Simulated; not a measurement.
# SrO: vibrations against volume

Aim: for SrO, follow the modes with volume.

The COD entry's cell or inner coordinates are ideal or old and differ from later refinements, so a difference from it is no clean test against experiment.

Program: an electronic-structure code. Level of theory: DFT PBEsol, scalar-relativistic, plane waves, PAW. These are calculated values, not measurements.

2 further runs of the same task are left out: 2 set aside as unsound or not needed.

**Measured values to compare with.**

A printed reference work, data compilation reports, for a bulk crystal of SrO: infrared line 227 cm⁻¹.

The runs below are set against these values where they give the same quantity.

## 1. The system as given

The structure is cubic, space group Fm-3m (No. 225). Conventional cell: a = 5.122 Å, b = 5.122 Å, c = 5.122 Å, α = 90.00°, β = 90.00°, γ = 90.00°. Sr (site symmetry m-3m) has 6 O at 2.56 Å as nearest neighbours. O (site symmetry m-3m) is surrounded by 6 Sr at 2.56 Å.

Coordinates:

```
CELL_PARAMETERS angstrom
0.00000 2.56119 2.56119
2.56119 0.00000 2.56119
2.56119 2.56119 0.00000
ATOMIC_POSITIONS crystal
Sr 0.50000 0.50000 0.50000
O 0.00000 0.00000 0.00000
```

This cell was relaxed beforehand with the same method: volume 16.80 Å³/atom, gap on the mesh 3.20 eV.

## 2. Phonons at Γ, at rest

Input file input.yaml:

```yaml
crystal:
  lattice:
    - [0.0, 2.5611946855, 2.5611946855]
    - [2.5611946855, 0.0, 2.5611946855]
    - [2.5611946855, 2.5611946855, 0.0]
  atoms:
    - { symbol: Sr, position: [0.5, 0.5, 0.5] }
    - { symbol: O, position: [0.0, 0.0, 0.0] }
basis:
  ecutwfc: 420
kpoints:
  mp_grid: { grid: [8, 8, 8] }
hamiltonian:
  xc: pbesol
scf:
  occupations: { method: fixed }
output:
  eigenvalues: true
phonons:
  method: dfpt
  dielectric: true
  rigid_motions: translations
  eigenvectors: true
```

Launch:

```
$ dft run input.yaml --threads 1 --pin off --max-ram 2560MiB --backend cpu --events-out ev --progress --plain --runs-dir out
```

Standard output, cut to the lines that bear on the results:

```text
Warning: RAYON_NUM_THREADS=1 ignored (pool sized by the plan → 1); use --threads N
[...]
Pseudopotentials: kind: paw
Pseudopotential: Sr, paw, valence charge 10, recommended cutoff 420 eV (normal), Sr.paw
Pseudopotential: O, paw, valence charge 6, recommended cutoff 420 eV (normal), O.paw
Functional definition: PBEsol
[...]
Crystal: 2 atoms, lattice volume = 33.601 Å³
Basis set: ecut = 420 eV, 645 PW (Γ), exchange–correlation on 50×50×50 points (8 copies of the dense FFT grid, shifted against one another)
Bands: 12, of which v1, the nominal top of the filled ones, is band 8 counted from 1 (7 counted from 0)
Symmetry: 48 space group operations
k-points: 59 of 512 (irreducible under 8 space group operations, time reversal used)
[...]
SCF iter   1: F=—  HF=-4056.130979 eV  |F-HF|=—  |Δ(HF+E_count)|=         —  Δρ=1.46e-2  dr2=6.82e-2  ethr=1.77e-3  ⟨swp⟩=5.9  Hψ=4586  notcnv=0  defer=110
[...]
DFPT response loops at Γ: preconditioner auto → none (the input reference at scf.mixing.eps_inf says where Resta's filter doesn't serve); β = 0.50; Broyden in place of MSR1
── the response to a field inside a basis, on 8×8×8 k-points: an SCF that follows is theirs, and a resumed run solves both again ──
Bands: 9, of which v1, the nominal top of the filled ones, is band 8 counted from 1 (7 counted from 0)
[...]
Eigensolver: Dense (60 Hₖ)
[...]
  ε⁰ (static dielectric tensor: ions relaxed, cell fixed):
       19.761126     0.000000     0.000000
        0.000000    19.761126     0.000000
        0.000000     0.000000    19.761126
  ε⁰ − ε∞ (ionic part):
       15.893408     0.000000     0.000000
        0.000000    15.893408     0.000000
        0.000000     0.000000    15.893408
  softest optical mode at Γ: 202.77 cm⁻¹; the repairs (sum rule, projections) moved no ω² at Γ by more than (1.60 cm⁻¹)²
  Born effective charges Z* (e; rows j = field, columns β = displacement):
    site 0:
         2.45700    0.00000    0.00000
         0.00000    2.45700   -0.00000
        -0.00000   -0.00000    2.45700
    site 1:
        -2.45700   -0.00000   -0.00000
        -0.00000   -2.45700    0.00000
         0.00000    0.00000   -2.45700
  Z* charge neutrality: 1.420e-3 e pre-enforcement
  solved inside a basis spanned on kpoints, on 8×8×8 k-points, its susceptibility summed on 12×12×12: ε∞ is read to err by 9.5e-3, Z* by 1.2e-2 e (field_mesh: kpoints solves on kpoints); Z* is corrected for what the basis lacks
  optical modes at Γ without the LO–TO term, one row a degenerate level:
      ω (cm⁻¹)  modes    IR ((D/Å)²/amu)
        202.77      3            30.8843
  optical modes at Γ + LO–TO along q̂ = [1.0000, 0.0000, 0.0000]:
      ω (cm⁻¹)  modes    IR ((D/Å)²/amu)
        202.77      2            20.5896
        458.33      1            10.2948
  optical modes at Γ + LO–TO along q̂ = [0.0000, 1.0000, 0.0000]:
      ω (cm⁻¹)  modes    IR ((D/Å)²/amu)
        202.77      2            20.5896
        458.33      1            10.2948
  optical modes at Γ + LO–TO along q̂ = [0.0000, 0.0000, 1.0000]:
      ω (cm⁻¹)  modes    IR ((D/Å)²/amu)
        202.77      2            20.5896
        458.33      1            10.2948
```

Wall time 17 s (1 thread of Intel Xeon Platinum 8488C (Sapphire Rapids), shared host); peak memory 0.43 GiB.

The optical modes at Γ, the three translations left out and without the macroscopic field of LO modes (i: imaginary):

```tsv
cm⁻¹	THz	modes	IR intensity ((D/Å)²/amu)
203	6.08	3	30.88
```

Displacements in the lowest optical mode (203 cm⁻¹), eigenvector over the root of the mass, scaled so that the longest move is 1. It is one member of a degenerate level, so its direction within the level is arbitrary.

```tsv
atom	x	y	z
Sr1	-0.17	0.08	0.00
O2	0.91	-0.42	0.00
```

Born effective charges (e), diagonal parts, one row a distinct site:

```tsv
atom	Z*xx	Z*yy	Z*zz	mean
Sr1	2.46	2.46	2.46	2.46
O2	-2.46	-2.46	-2.46	-2.46
```

Each polar mode adds Δε = (4.92064×10⁷/V)·S/ν² along x (S its oscillator strength in e²/amu, ν in cm⁻¹, V = 33.60 Å³):

```tsv
ν (cm⁻¹)	S_xx	Δε
202.8	0.4462	15.89
```

The sum is 15.89; with ε∞,xx = 3.87 that makes 19.76, and the run's static tensor has 19.76.

For a wave vector along x the longitudinal modes lie at 458 cm⁻¹. The Lyddane–Sachs–Teller product Π(ν_LO/ν_TO)² = 5.11 matches ε0/ε∞ = 5.11.

## 3. The cell at 0.98 of its volume

Input file input.yaml:

```yaml
crystal:
  lattice:
    - [0.0, 2.5440049415, 2.5440049415]
    - [2.5440049415, 0.0, 2.5440049415]
    - [2.5440049415, 2.5440049415, 0.0]
  atoms:
    - { symbol: Sr, position: [0.5, 0.5, 0.5] }
    - { symbol: O, position: [0.0, 0.0, 0.0] }
basis:
  ecutwfc: 420
kpoints:
  mp_grid: { grid: [8, 8, 8] }
hamiltonian:
  xc: pbesol
scf:
  occupations: { method: fixed }
output:
  forces: true
  stress: true
  eigenvalues: true
```

Launch:

```
$ dft run input.yaml --threads 1 --pin off --max-ram 2560MiB --backend cpu --events-out ev --progress --plain --runs-dir out
```

Standard output, cut to the lines that bear on the results:

```text
Warning: RAYON_NUM_THREADS=1 ignored (pool sized by the plan → 1); use --threads N
[...]
[... 4 set-up lines as earlier in the session ...]
[...]
Crystal: 2 atoms, lattice volume = 32.929 Å³
Basis set: ecut = 420 eV, 645 PW (Γ), exchange–correlation on 50×50×50 points (8 copies of the dense FFT grid, shifted against one another)
Bands: 12, of which v1, the nominal top of the filled ones, is band 8 counted from 1 (7 counted from 0)
[... 1 set-up line as earlier in the session ...]
Space group: Fm-3m (ITA 225), of the structure as read, at distance tolerance 3.2e-5 Å
k-points: 29 of 512
[...]
SCF iter   1: F=—  HF=-4056.126809 eV  |F-HF|=—  |Δ(HF+E_count)|=         —  Δρ=1.48e-2  dr2=6.79e-2  ethr=1.77e-3  ⟨swp⟩=6.0  Hψ=2238  notcnv=0  defer=51
[...]
SCF iter   6: F=-4056.111478 eV  HF=-4056.111478 eV  |F-HF|=4.08e-8  |Δ(HF+E_count)|=   3.58e-7  Δρ=1.51e-5  dr2=5.83e-8  ethr=6.25e-10  ⟨swp⟩=7.3  Hψ=2320  notcnv=0
[...]
SCF converged after 6 iterations
Free energy (F): -4056.111478 eV
[...]
E sigma→0 (E₀):  -4056.111478 eV
Fermi energy:    8.114406 eV
[...]
--- Forces (eV/Å), atoms counted from 1 ---
  atom   1  Sr    -0.00000000     0.00000000     0.00000000
  atom   2  O     -0.00000000     0.00000000    -0.00000000
[...]
--- Stress (GPa, compression-positive) ---
        1.982733      -0.000000       0.000000
       -0.000000       1.982733      -0.000000
       -0.000000       0.000000       1.982733
  P = ⅓ Tr σ = 1.9827 GPa (19.827 kbar)
--- Band table (eV; the first three rows and the last of 29) ---
  k-point 0: bands = ["-23.9415", "-6.8937", "-5.5588", "-5.5588", "-5.5588", "8.1144", "8.1144", "8.1144", "12.1936", "14.3939", "14.3939", "14.3939"]
[...]
```

Wall time 0.73 s (1 thread of Intel Xeon Platinum 8488C (Sapphire Rapids), shared host); peak memory 0.29 GiB.

## 4. Phonons at Γ at 0.98 V

input.yaml, as its differences from that of step 3:

```diff
@@ -17,4 +17,7 @@
 output:
-  forces: true
-  stress: true
   eigenvalues: true
+phonons:
+  method: dfpt
+  dielectric: true
+  rigid_motions: translations
+  eigenvectors: true
```

Launch:

```
$ dft run input.yaml --threads 1 --pin off --max-ram 2560MiB --backend cpu --events-out ev --progress --plain --runs-dir out
```

Standard output:

```text
Warning: RAYON_NUM_THREADS=1 ignored (pool sized by the plan → 1); use --threads N
Engine: dft, x86_64-unknown-linux-gnu
[... 4 set-up lines as earlier in the session ...]
  exchange = pbesol_x
  correlation = pbesol_c
Crystal: 2 atoms, lattice volume = 32.929 Å³
Basis set: ecut = 420 eV, 645 PW (Γ), exchange–correlation on 50×50×50 points (8 copies of the dense FFT grid, shifted against one another)
Bands: 12, of which v1, the nominal top of the filled ones, is band 8 counted from 1 (7 counted from 0)
[... 1 set-up line as earlier in the session ...]
k-points: 59 of 512 (irreducible under 8 space group operations, time reversal used)
Non-local potential: Sr, projectors of the file, l = 0: 3, l = 1: 2, l = 2: 2
Non-local potential: O, projectors of the file, l = 0: 2, l = 1: 2, l = 2: 1
PAW form: soft (Blöchl's): semilocal exchange-correlation on the pseudo side does not see the compensation charge
PAW frozen core: Sr, regenerated for the run's functional, and the local potential with it (the file was generated under x = pbe(κ = 0.804, μ = 0.2195149727645171), c = pbe(β = 0.06672455060314922))
PAW frozen core: O, regenerated for the run's functional, and the local potential with it (the file was generated under x = pbe(κ = 0.804, μ = 0.2195149727645171), c = pbe(β = 0.06672455060314922))
PAW one-centre angular grid: Sr, 110 points (default); XC on 64 Gauss nodes
PAW one-centre angular grid: O, 110 points (default); XC on 64 Gauss nodes
Initial density: superposition of atomic densities (neutral atoms: chi_scale 0, normalization atom), corrected by the library's trained network
Initial wavefunctions: pseudopotential atomic-orbital guess
Functional: x = pbesol(κ = 0.804, μ = 0.12345679012345678), c = pbesol(β = 0.046)
SCF iter   1: F=—  HF=-4056.126853 eV  |F-HF|=—  |Δ(HF+E_count)|=         —  Δρ=1.48e-2  dr2=6.80e-2  ethr=1.77e-3  ⟨swp⟩=6.1  Hψ=4633  notcnv=0  defer=109
preconditioner: auto → none  [insulator: Δε(μ)=2.942 eV  Ē_g=16.129 eV  n_scr=8 (ndim 8)  ℏωp=24.2 eV  f_vac=0.000  ε∞_Penn≈3.3]
SCF iter   2: F=—  HF=-4056.125207 eV  |F-HF|=—  |Δ(HF+E_count)|=   1.65e-3  Δρ=1.43e-2  dr2=5.94e-2  ethr=4.25e-4  ⟨swp⟩=2.0  Hψ=1605  notcnv=0  defer=113
SCF iter   3: F=—  HF=-4056.111458 eV  |F-HF|=—  |Δ(HF+E_count)|=   1.37e-2  Δρ=8.47e-4  dr2=1.98e-4  ethr=3.71e-4  ⟨swp⟩=2.0  Hψ=995  notcnv=0  defer=107
SCF iter   4: F=—  HF=-4056.111475 eV  |F-HF|=—  |Δ(HF+E_count)|=   1.68e-5  Δρ=3.12e-4  dr2=1.17e-5  ethr=1.24e-6  ⟨swp⟩=2.1  Hψ=1184  notcnv=0  defer=116
SCF iter   5: F=—  HF=-4056.111475 eV  |F-HF|=—  |Δ(HF+E_count)|=   3.73e-7  Δρ=6.24e-5  dr2=1.13e-6  ethr=7.32e-8  ⟨swp⟩=2.0  Hψ=1180  notcnv=0  defer=50
SCF iter   6: F=—  HF=-4056.111478 eV  |F-HF|=—  |Δ(HF+E_count)|=   2.29e-6  Δρ=1.67e-5  dr2=7.84e-8  ethr=7.09e-9  ⟨swp⟩=2.7  Hψ=1222  notcnv=0  defer=2
SCF iter   7: F=—  HF=-4056.111478 eV  |F-HF|=—  |Δ(HF+E_count)|=   2.21e-8  Δρ=2.35e-6  dr2=1.38e-9  ethr=4.90e-10  ⟨swp⟩=2.3  Hψ=1120  notcnv=0  defer=2
SCF iter   8: F=-4056.111478 eV  HF=-4056.111478 eV  |F-HF|=1.32e-11  |Δ(HF+E_count)|=  4.48e-10  Δρ=2.84e-7  dr2=1.75e-11  ethr=1.00e-12  ⟨swp⟩=9.6  Hψ=5030  notcnv=0
SCF 1 converged in 8 iterations: F = -4056.111478 eV  dr2 = 1.75e-11
DFPT response loops at Γ: preconditioner auto → none (the input reference at scf.mixing.eps_inf says where Resta's filter doesn't serve); β = 0.50; Broyden in place of MSR1
── the response to a field inside a basis, on 8×8×8 k-points: an SCF that follows is theirs, and a resumed run solves both again ──
Bands: 9, of which v1, the nominal top of the filled ones, is band 8 counted from 1 (7 counted from 0)
k-points: 60 of 512 (irreducible under 12 space group operations)
Initial density: handed on by an earlier stage of this run
Initial wavefunctions: pseudopotential atomic-orbital guess (no wavefunctions were taken with the density)
Eigensolver: Dense (60 Hₖ)
SCF iter   1: F=—  HF=-4056.113835 eV  |F-HF|=—  |Δ(HF+E_count)|=         —  Δρ=5.46e-4  dr2=1.50e-5  ethr=1.00e-1
preconditioner: auto → none  [insulator: Δε(μ)=3.373 eV  Ē_g=13.884 eV  n_scr=8 (ndim 8)  ℏωp=24.2 eV  f_vac=0.000  ε∞_Penn≈4.0]
SCF iter   2: F=—  HF=-4056.113842 eV  |F-HF|=—  |Δ(HF+E_count)|=   6.86e-6  Δρ=2.65e-4  dr2=9.49e-6  ethr=9.40e-8
SCF iter   3: F=—  HF=-4056.113844 eV  |F-HF|=—  |Δ(HF+E_count)|=   2.68e-6  Δρ=1.92e-4  dr2=6.61e-6  ethr=5.93e-8
SCF iter   4: F=-4056.113844 eV  HF=-4056.113844 eV  |F-HF|=1.26e-8  |Δ(HF+E_count)|=   8.11e-7  Δρ=1.57e-5  dr2=2.49e-8  ethr=4.13e-8
SCF 1 converged in 4 iterations: F = -4056.113844 eV  dr2 = 2.49e-8
DFPT response loops at Γ: mixed as the last ones told, above
SCF converged after 8 iterations
Free energy (F): -4056.111478 eV
Harris-Foulkes:  -4056.111478 eV  (|F-HF|=1.32e-11)
Internal energy: -4056.111478 eV  (E = F + TS)
E sigma→0 (E₀):  -4056.111478 eV
Fermi energy:    8.114235 eV
--- Per-component energies (eV) ---
  E_band       = -53.196318
  E_kinetic    = 423.109630
  E_local      = -848.000728  (includes V_loc(G=0)·N_el)
  E_nonlocal   = 251.943235
  E_hartree    = 227.373140
  E_xc         = -246.826712
  E_vxc        = -258.077241  (∫ρ·V_xc dr)
  E_paw        = -2796.491805  (= ΣΔE_a)
  E_vpaw       = -76.920043  (= ΣTr[D̂ρ^β])
  E_aug_tail   = 0.002437  (compensation charges beyond the density's cutoff)
  E_ewald      = -1067.390310
  E_core_change = 0.169635  (= ΣΔE_core)
  E_smearing   = -0.000000  (= −TS)
  E_closure    = 0.000000  (closes the sum)
  Σ components = -4056.111478   (vs F -4056.111478, Δ=0.00e0)
--- Band table (eV; the first three rows and the last of 59) ---
  k-point 0: bands = ["-23.9418", "-6.8939", "-5.5591", "-5.5591", "-5.5591", "8.1142", "8.1142", "8.1142", "12.1935", "14.3938", "14.3938", "14.3938"]
  k-point 1: bands = ["-23.9183", "-7.2535", "-5.5725", "-5.5725", "-5.2568", "7.6433", "7.9080", "7.9080", "12.9136", "14.2158", "14.7106", "14.7106"]
  k-point 2: bands = ["-23.8609", "-7.8484", "-5.6044", "-5.6044", "-4.8009", "6.7862", "7.4633", "7.4633", "14.1500", "14.4703", "15.5764", "15.5764"]
  k-point 58: bands = ["-23.7288", "-7.5791", "-6.3289", "-6.3289", "-4.9967", "6.9429", "7.7289", "7.7289", "14.1622", "14.1622", "17.0079", "19.6084"]
--- Phonons (Γ-DFPT): 2 representative perturbations + reference, on 59 of 512 k-points (Σ response iterations 6) ---
  k mesh reduced under 8 symmetry operations, with k and −k counted as one. Each operation leaves every solved perturbation unchanged. A smaller set is not considered because the run solves the response to a homogeneous field
  ASR residual: 4.535e-4 → 0.000e0 eV/Å²; symmetrization residual: 2.097e-6 eV/Å²
  ASR residual per site (eV/Å²): 4.53e-4 2.40e-4
  Γ frequencies (cm⁻¹): 0.00 0.00 0.00 214.81 214.81 214.81
  ε∞ (high-frequency dielectric tensor):
        3.877826    -0.000000     0.000000
       -0.000000     3.877826     0.000000
        0.000000     0.000000     3.877826
  ε⁰ (static dielectric tensor: ions relaxed, cell fixed):
       18.471480     0.000000    -0.000000
        0.000000    18.471480     0.000000
       -0.000000     0.000000    18.471480
  ε⁰ − ε∞ (ionic part):
       14.593654     0.000000    -0.000000
        0.000000    14.593654     0.000000
       -0.000000     0.000000    14.593654
  softest optical mode at Γ: 214.81 cm⁻¹; the repairs (sum rule, projections) moved no ω² at Γ by more than (2.07 cm⁻¹)²
  Born effective charges Z* (e; rows j = field, columns β = displacement):
    site 0:
         2.46916    0.00000   -0.00000
        -0.00000    2.46916    0.00000
         0.00000    0.00000    2.46916
    site 1:
        -2.46916   -0.00000    0.00000
         0.00000   -2.46916   -0.00000
        -0.00000   -0.00000   -2.46916
  Z* charge neutrality: 1.353e-3 e pre-enforcement
  solved inside a basis spanned on kpoints, on 8×8×8 k-points, its susceptibility summed on 12×12×12: ε∞ is read to err by 9.6e-3, Z* by 1.2e-2 e (field_mesh: kpoints solves on kpoints); Z* is corrected for what the basis lacks
  optical modes at Γ without the LO–TO term, one row a degenerate level:
      ω (cm⁻¹)  modes    IR ((D/Å)²/amu)
        214.81      3            31.1908
  optical modes at Γ + LO–TO along q̂ = [1.0000, 0.0000, 0.0000]:
      ω (cm⁻¹)  modes    IR ((D/Å)²/amu)
        214.81      2            20.7938
        468.83      1            10.3969
  optical modes at Γ + LO–TO along q̂ = [0.0000, 1.0000, 0.0000]:
      ω (cm⁻¹)  modes    IR ((D/Å)²/amu)
        214.81      2            20.7938
        468.83      1            10.3969
  optical modes at Γ + LO–TO along q̂ = [0.0000, 0.0000, 1.0000]:
      ω (cm⁻¹)  modes    IR ((D/Å)²/amu)
        214.81      2            20.7938
        468.83      1            10.3969
```

Wall time 17 s (1 thread of Intel Xeon Platinum 8488C (Sapphire Rapids), shared host); peak memory 0.44 GiB.

The optical modes at Γ, the three translations left out and without the macroscopic field of LO modes (i: imaginary):

```tsv
cm⁻¹	THz	modes	IR intensity ((D/Å)²/amu)
215	6.44	3	31.19
```

Born effective charges (e), diagonal parts, one row a distinct site:

```tsv
atom	Z*xx	Z*yy	Z*zz	mean
Sr1	2.47	2.47	2.47	2.47
O2	-2.47	-2.47	-2.47	-2.47
```

Each polar mode adds Δε = (4.92064×10⁷/V)·S/ν² along x (S its oscillator strength in e²/amu, ν in cm⁻¹, V = 32.93 Å³):

```tsv
ν (cm⁻¹)	S_xx	Δε
214.8	0.4506	14.59
```

The sum is 14.59; with ε∞,xx = 3.88 that makes 18.47, and the run's static tensor has 18.47.

For a wave vector along x the longitudinal modes lie at 469 cm⁻¹. The Lyddane–Sachs–Teller product Π(ν_LO/ν_TO)² = 4.76 matches ε0/ε∞ = 4.76.

## 5. The cell at 1.02 of its volume

Input file input.yaml:

```yaml
crystal:
  lattice:
    - [0.0, 2.5781567341, 2.5781567341]
    - [2.5781567341, 0.0, 2.5781567341]
    - [2.5781567341, 2.5781567341, 0.0]
  atoms:
    - { symbol: Sr, position: [0.5, 0.5, 0.5] }
    - { symbol: O, position: [0.0, 0.0, 0.0] }
basis:
  ecutwfc: 420
kpoints:
  mp_grid: { grid: [8, 8, 8] }
hamiltonian:
  xc: pbesol
scf:
  occupations: { method: fixed }
output:
  forces: true
  stress: true
  eigenvalues: true
```

Launch:

```
$ dft run input.yaml --threads 1 --pin off --max-ram 2560MiB --backend cpu --events-out ev --progress --plain --runs-dir out
```

Standard output, cut to the lines that bear on the results:

```text
Warning: RAYON_NUM_THREADS=1 ignored (pool sized by the plan → 1); use --threads N
[...]
[... 4 set-up lines as earlier in the session ...]
[...]
Crystal: 2 atoms, lattice volume = 34.273 Å³
Basis set: ecut = 420 eV, 645 PW (Γ), exchange–correlation on 50×50×50 points (8 copies of the dense FFT grid, shifted against one another)
Bands: 12, of which v1, the nominal top of the filled ones, is band 8 counted from 1 (7 counted from 0)
[... 2 set-up lines as earlier in the session ...]
k-points: 29 of 512
[...]
SCF iter   1: F=—  HF=-4056.127156 eV  |F-HF|=—  |Δ(HF+E_count)|=         —  Δρ=1.46e-2  dr2=6.95e-2  ethr=1.77e-3  ⟨swp⟩=6.0  Hψ=2231  notcnv=0  defer=50
[...]
SCF iter   6: F=-4056.111743 eV  HF=-4056.111743 eV  |F-HF|=2.21e-8  |Δ(HF+E_count)|=   1.75e-7  Δρ=1.12e-5  dr2=3.90e-8  ethr=6.25e-10  ⟨swp⟩=8.3  Hψ=2168  notcnv=0
[...]
SCF converged after 6 iterations
Free energy (F): -4056.111743 eV
[...]
E sigma→0 (E₀):  -4056.111743 eV
Fermi energy:    7.671441 eV
[...]
--- Forces (eV/Å), atoms counted from 1 ---
  atom   1  Sr    -0.00000000     0.00000000    -0.00000000
  atom   2  O     -0.00000000    -0.00000000     0.00000000
[...]
--- Stress (GPa, compression-positive) ---
       -1.776907       0.000000       0.000000
       -0.000000      -1.776907       0.000000
        0.000000       0.000000      -1.776907
  P = ⅓ Tr σ = -1.7769 GPa (-17.769 kbar)
--- Band table (eV; the first three rows and the last of 29) ---
  k-point 0: bands = ["-24.5240", "-7.2899", "-6.1857", "-6.1857", "-6.1857", "7.6714", "7.6714", "7.6714", "11.4616", "13.8639", "13.8639", "13.8639"]
[...]
```

Wall time 0.81 s (1 thread of Intel Xeon Platinum 8488C (Sapphire Rapids), shared host); peak memory 0.29 GiB.

[end of part 1 of 2]
